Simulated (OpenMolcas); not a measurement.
**doublet [Br2]+ at 4 levels**

Aim: a comparison of 4 runs (UHF/aug-cc-pVTZ, UM06-L/aug-cc-pVTZ, UPBE/aug-cc-pVTZ, UPBE0/aug-cc-pVTZ) of doublet [Br2]+. 

Program for the calculation: OpenMolcas 26.06.

1 further run of the same task is left out (set aside as unsound or not needed).

**Experimental background.**

Measured properties of the free Br₂ molecule

All values concern gaseous Br₂, and all except those from [15] are compiled in reference works. The equilibrium bond length of the ground state, from molecular spectroscopy, is 228.10 pm [2]. The rotational constants are Bₑ = 0.082107 cm⁻¹ and B₀ = 0.081948 cm⁻¹ [6]. For ⁷⁹Br₂ the harmonic wavenumber ωₑ is 325.321 cm⁻¹ from molecular spectroscopy [2] and 325.26 ± 0.1 cm⁻¹ from resonance Raman scattering of the gas [7]. Another compiled harmonic value is 323.2 cm⁻¹ [8]. The isotopologue matters at this level, since ωₑ of ⁷⁹Br⁸¹Br lies about 2 cm⁻¹ below that of ⁷⁹Br₂.

The spectroscopic dissociation energy D₀ is 1.9707 eV [2]. Spin-orbit coupling stabilises the separated atoms more than the molecule and lowers this energy by roughly 0.3 eV, which is decisive for a calculation that omits it; zero-point motion takes off a further 0.02 eV. At 298 K the bond dissociation energy is given as 46.1 kcal/mol [1] and 193 kJ/mol [3], which agree after conversion.

The formation enthalpy of the gas is 30.91 kJ/mol at 298 K, relative to liquid bromine [4], and 10.922 ± 0.03 kcal/mol at 0 K [5], where the stable element is solid. Both therefore include the cohesion of a condensed phase.

The first ionisation potential is 10.52 eV [12], and the average dipole polarizability is 7.02 × 10⁻²⁴ cm³ [11].

Two Rydberg states were reached from the ground state by (2+1) REMPI in a supersonic jet in helium, at a rotational temperature of about 25 K. The v = 1 level of [²Π₁/₂]c 5d; 0g⁺ was excited at a two-photon energy of about 81405 cm⁻¹ [15]. For the v = 2 level of [²Π₃/₂]c 6d; 0g⁺ the one-photon energy was 40666.5 cm⁻¹ [15], and the transition takes two such photons. These are energies of single vibronic levels, not vertical excitation energies.

Two other bond lengths are 2.284 Å [10] and an average length of 2.286 Å [9]; the equilibrium length above is the one to compare with a calculated energy minimum.

The electron affinity is less certain. It is given as 2.6 eV [14] and 2.53 eV [13], the latter an older value that later measurements place slightly lower.

An absorption maximum of 483 nm is given for ⁷⁹Br₂ [7]. It belongs to the ³Π(0u⁺) component and is not the maximum of the visible band as a whole, which lies near 415 nm.

Sources

[1] a printed reference work, on bond dissociation energies of gaseous molecules
[2] a printed reference work, on vibration-rotation spectra and constants of diatomic molecules
[3] a printed reference work, on chemical bond energies of small molecules
[4] a printed reference work, on standard thermodynamic data and third law
[5] a printed reference work, on enthalpies of formation of small gas molecules
[6] a printed reference work, on rotational constants and moments of inertia of molecules
[7] a printed reference work, on resonance Raman spectroscopy of diatomic species
[8] a printed reference work, on vibrational spectra and constants of diatomic molecules
[9] a printed reference work, on bond lengths and bond energies of small molecules
[10] a printed reference work, on preparation and properties of halogen fluorides
[11] a printed reference work, on average electric dipole polarizabilities of molecules
[12] a printed reference work, on ionic radii, ionisation potentials and electron affinities
[13] a printed reference work, on electron affinities and ionization energies of molecules
[14] a printed reference work, on molecular dipole moments, polarizabilities and electron affinities
[15] "Predissociation Dynamics of Br2 in the [2Π1/2]c5d; 0g+ and [2Π3/2]c6d; 0g+ Rydberg States by Velocity Map Imaging Study" (2022, doi:10.1021/acsomega.2c02921)

The runs below aren't set against these values.

### Step 1. The structure to begin with

The species is [Br2]+ (2 atoms), meant as a doublet with charge +1. As SMILES of the parent species, `BrBr`. Geometry: relaxed at PBE0-D4/def2-TZVP. That shape belongs to the parent species and isn't relaxed for this state.

Bond lengths: Br1–Br2 2.281 Å.

### Step 2. The energy at UHF/aug-cc-pVTZ (run 1)

File test.input:

```
* Br2 Hartree-Fock
>>> EXPORT MOLCAS_PRINT=2
&GATEWAY
BasLib
$CurrDir
Coord
2
bohr
Br     1.83866572    -0.61489798     0.94206627
Br    -1.83866572     0.61489798    -0.94206627
Basis
aug-cc-pVTZ
Group
NoSym
&SEWARD
&SCF
UHF
Charge
1
Spin
2
Thresholds
1e-10 1e-07 1e-07 1e-05
PrOrbitals
0
```

The basis set aug-cc-pVTZ is read from a file made from the Basis Set Exchange's data (not shown).

Command:

```console
$ export MOLCAS_MEM=1860
$ pymolcas test.input > test.log
```

What it wrote:

```text
--- Start Module: gateway ---
[...]
--- Stop Module: gateway /rc=_RC_ALL_IS_WELL_ ---
--- Start Module: seward ---
[...]
      Basis functions          118
--- Stop Module: seward /rc=_RC_ALL_IS_WELL_ ---
[...]
--- Start Module: scf ---
[...]
       Convergence after  22 Iterations
[...]
::    Total SCF energy                              -5144.5396598478
[...]
      Total spin, S                                     0.5116050052
[...]
      Total electronic charge=   69.000000
      Total            charge=    1.000000
[...]
      Dipole Moment (debye):
      Origin of the operator (angstrom)=   -0.0000   -0.0000    0.0000
                   X=  1.8412E-11               Y= -6.2821E-12               Z=  9.3418E-12           Total=  2.1581E-11
      Center of Charge (angstrom)
[...]
--- Stop Module: scf /rc=_RC_ALL_IS_WELL_ ---
[...]
```

Wall time 23 s (1 thread of Arm Neoverse V1, shared host); peak memory 0.74 GiB.

### Step 3. The energy at UM06-L/aug-cc-pVTZ (run 2)

File run.input:

```
&GATEWAY
BasLib = $CurrDir
Coord
2
angstrom
Br       0.972980      -0.325390       0.498520
Br      -0.972980       0.325390      -0.498520
Basis = aug-cc-pVTZ
Group = NoSym
&SEWARD
GridInput
Grid=UltraFine
End of Grid
&SCF
UHF
Charge = 1
Spin = 2
KSDFT = M06L
Thresholds = 1e-10 1e-07 1e-07 1e-05
PrOrbitals = 1 1
```

The basis set aug-cc-pVTZ is read from a file made from the Basis Set Exchange's data (not shown).

Command:

```console
$ export MOLCAS_MEM=1860
$ pymolcas run.input > run.log
```

What it wrote:

```text
--- Start Module: gateway ---
[...]
--- Stop Module: gateway /rc=_RC_ALL_IS_WELL_ ---
--- Start Module: seward ---
[...]
      Basis functions          118
--- Stop Module: seward /rc=_RC_ALL_IS_WELL_ ---
[...]
--- Start Module: scf ---
[...]
       Convergence after 200 Iterations
[...]
::    Total KS-DFT energy                           -5147.8310139768
[...]
      Total spin, S                                     0.5025235617
[...]
      Total electronic charge=   69.000000
      Total            charge=    1.000000
[...]
      Dipole Moment (debye):
      Origin of the operator (angstrom)=    0.0000   -0.0000    0.0000
                   X=  1.8787E-08               Y=  3.6787E-08               Z=  8.9035E-09           Total=  4.2255E-08
      Center of Charge (angstrom)
[...]
--- Stop Module: scf /rc=_RC_ALL_IS_WELL_ ---
[...]
```

Run time: 9.3 min. Hardware: 1 thread of Arm Neoverse V1, shared host; peak memory 0.74 GiB.

Run 3 isn't shown in full; the table further down has it.

### Step 4. A single-point energy at UPBE0/aug-cc-pVTZ (run 4)

File calc.inp:

```
>>> EXPORT MOLCAS_PRINT=2

&GATEWAY
 BasLib = $CurrDir
 BasisSet
 Br.aug-cc-pVTZ....
 Br1 0.972980 -0.325390 0.498520 angstrom
 Br2 -0.972980 0.325390 -0.498520 angstrom
 End of Basis

&SEWARD
 GridInput
 Grid=UltraFine
 End of Grid

&SCF
 UHF
 Charge = 1
 Spin = 2
 KSDFT = PBE0
 Thresholds = 1e-10 1e-07 1e-07 1e-05
 PrOrbitals = 1
```

The basis set aug-cc-pVTZ is read from a file made from the Basis Set Exchange's data (not shown).

Command:

```console
$ export MOLCAS_MEM=1860
$ pymolcas calc.inp > calc.log
```

What it wrote:

```text
--- Start Module: gateway ---
[...]
--- Stop Module: gateway /rc=_RC_ALL_IS_WELL_ ---
--- Start Module: seward ---
[...]
      Basis functions          118
--- Stop Module: seward /rc=_RC_ALL_IS_WELL_ ---
[...]
--- Start Module: scf ---
[...]
       Convergence after  27 Iterations
[...]
::    Total KS-DFT energy                           -5147.4125684000
[...]
      Total spin, S                                     0.5021190416
[...]
      Dipole Moment (debye):
      Origin of the operator (angstrom)=    0.0000   -0.0000   -0.0000
                   X=  8.7390E-08               Y= -2.9226E-08               Z=  4.4776E-08           Total=  1.0245E-07
      Center of Charge (angstrom)
[...]
--- Stop Module: scf /rc=_RC_ALL_IS_WELL_ ---
[...]
```

Wall time 58 s (1 thread of Arm Neoverse V1, shared host); peak memory 0.74 GiB.

### Step 5. Overview of the runs

```tsv
run	level	integration grid	energy (Eh)	HOMO energy (eV)	LUMO energy (eV)	⟨S²⟩	wall time
1	UHF/aug-cc-pVTZ	–	-5144.539660	-18.18	-9.48	0.773	23 s
2	UM06-L/aug-cc-pVTZ	UltraFine	-5147.831014	-13.88	-13.40	0.755	9.3 min
3	UPBE/aug-cc-pVTZ	UltraFine	-5147.247789	-13.82	-13.79	0.752	74 s
4	UPBE0/aug-cc-pVTZ	UltraFine	-5147.412568	-15.16	-13.02	0.754	58 s
```

### Step 6. What came out

```
                                 quantity           value
                      run 4: total energy  -5147.41257 Eh
run 4: HOMO energy (highest over α and β)       -15.16 eV
 run 4: LUMO energy (lowest over α and β)       -13.02 eV
                              run 4: ⟨S²⟩           0.754
```

In words: Totals of different functionals can't be ranked against each other. All runs together took 12 min, the longest 9.3 min.
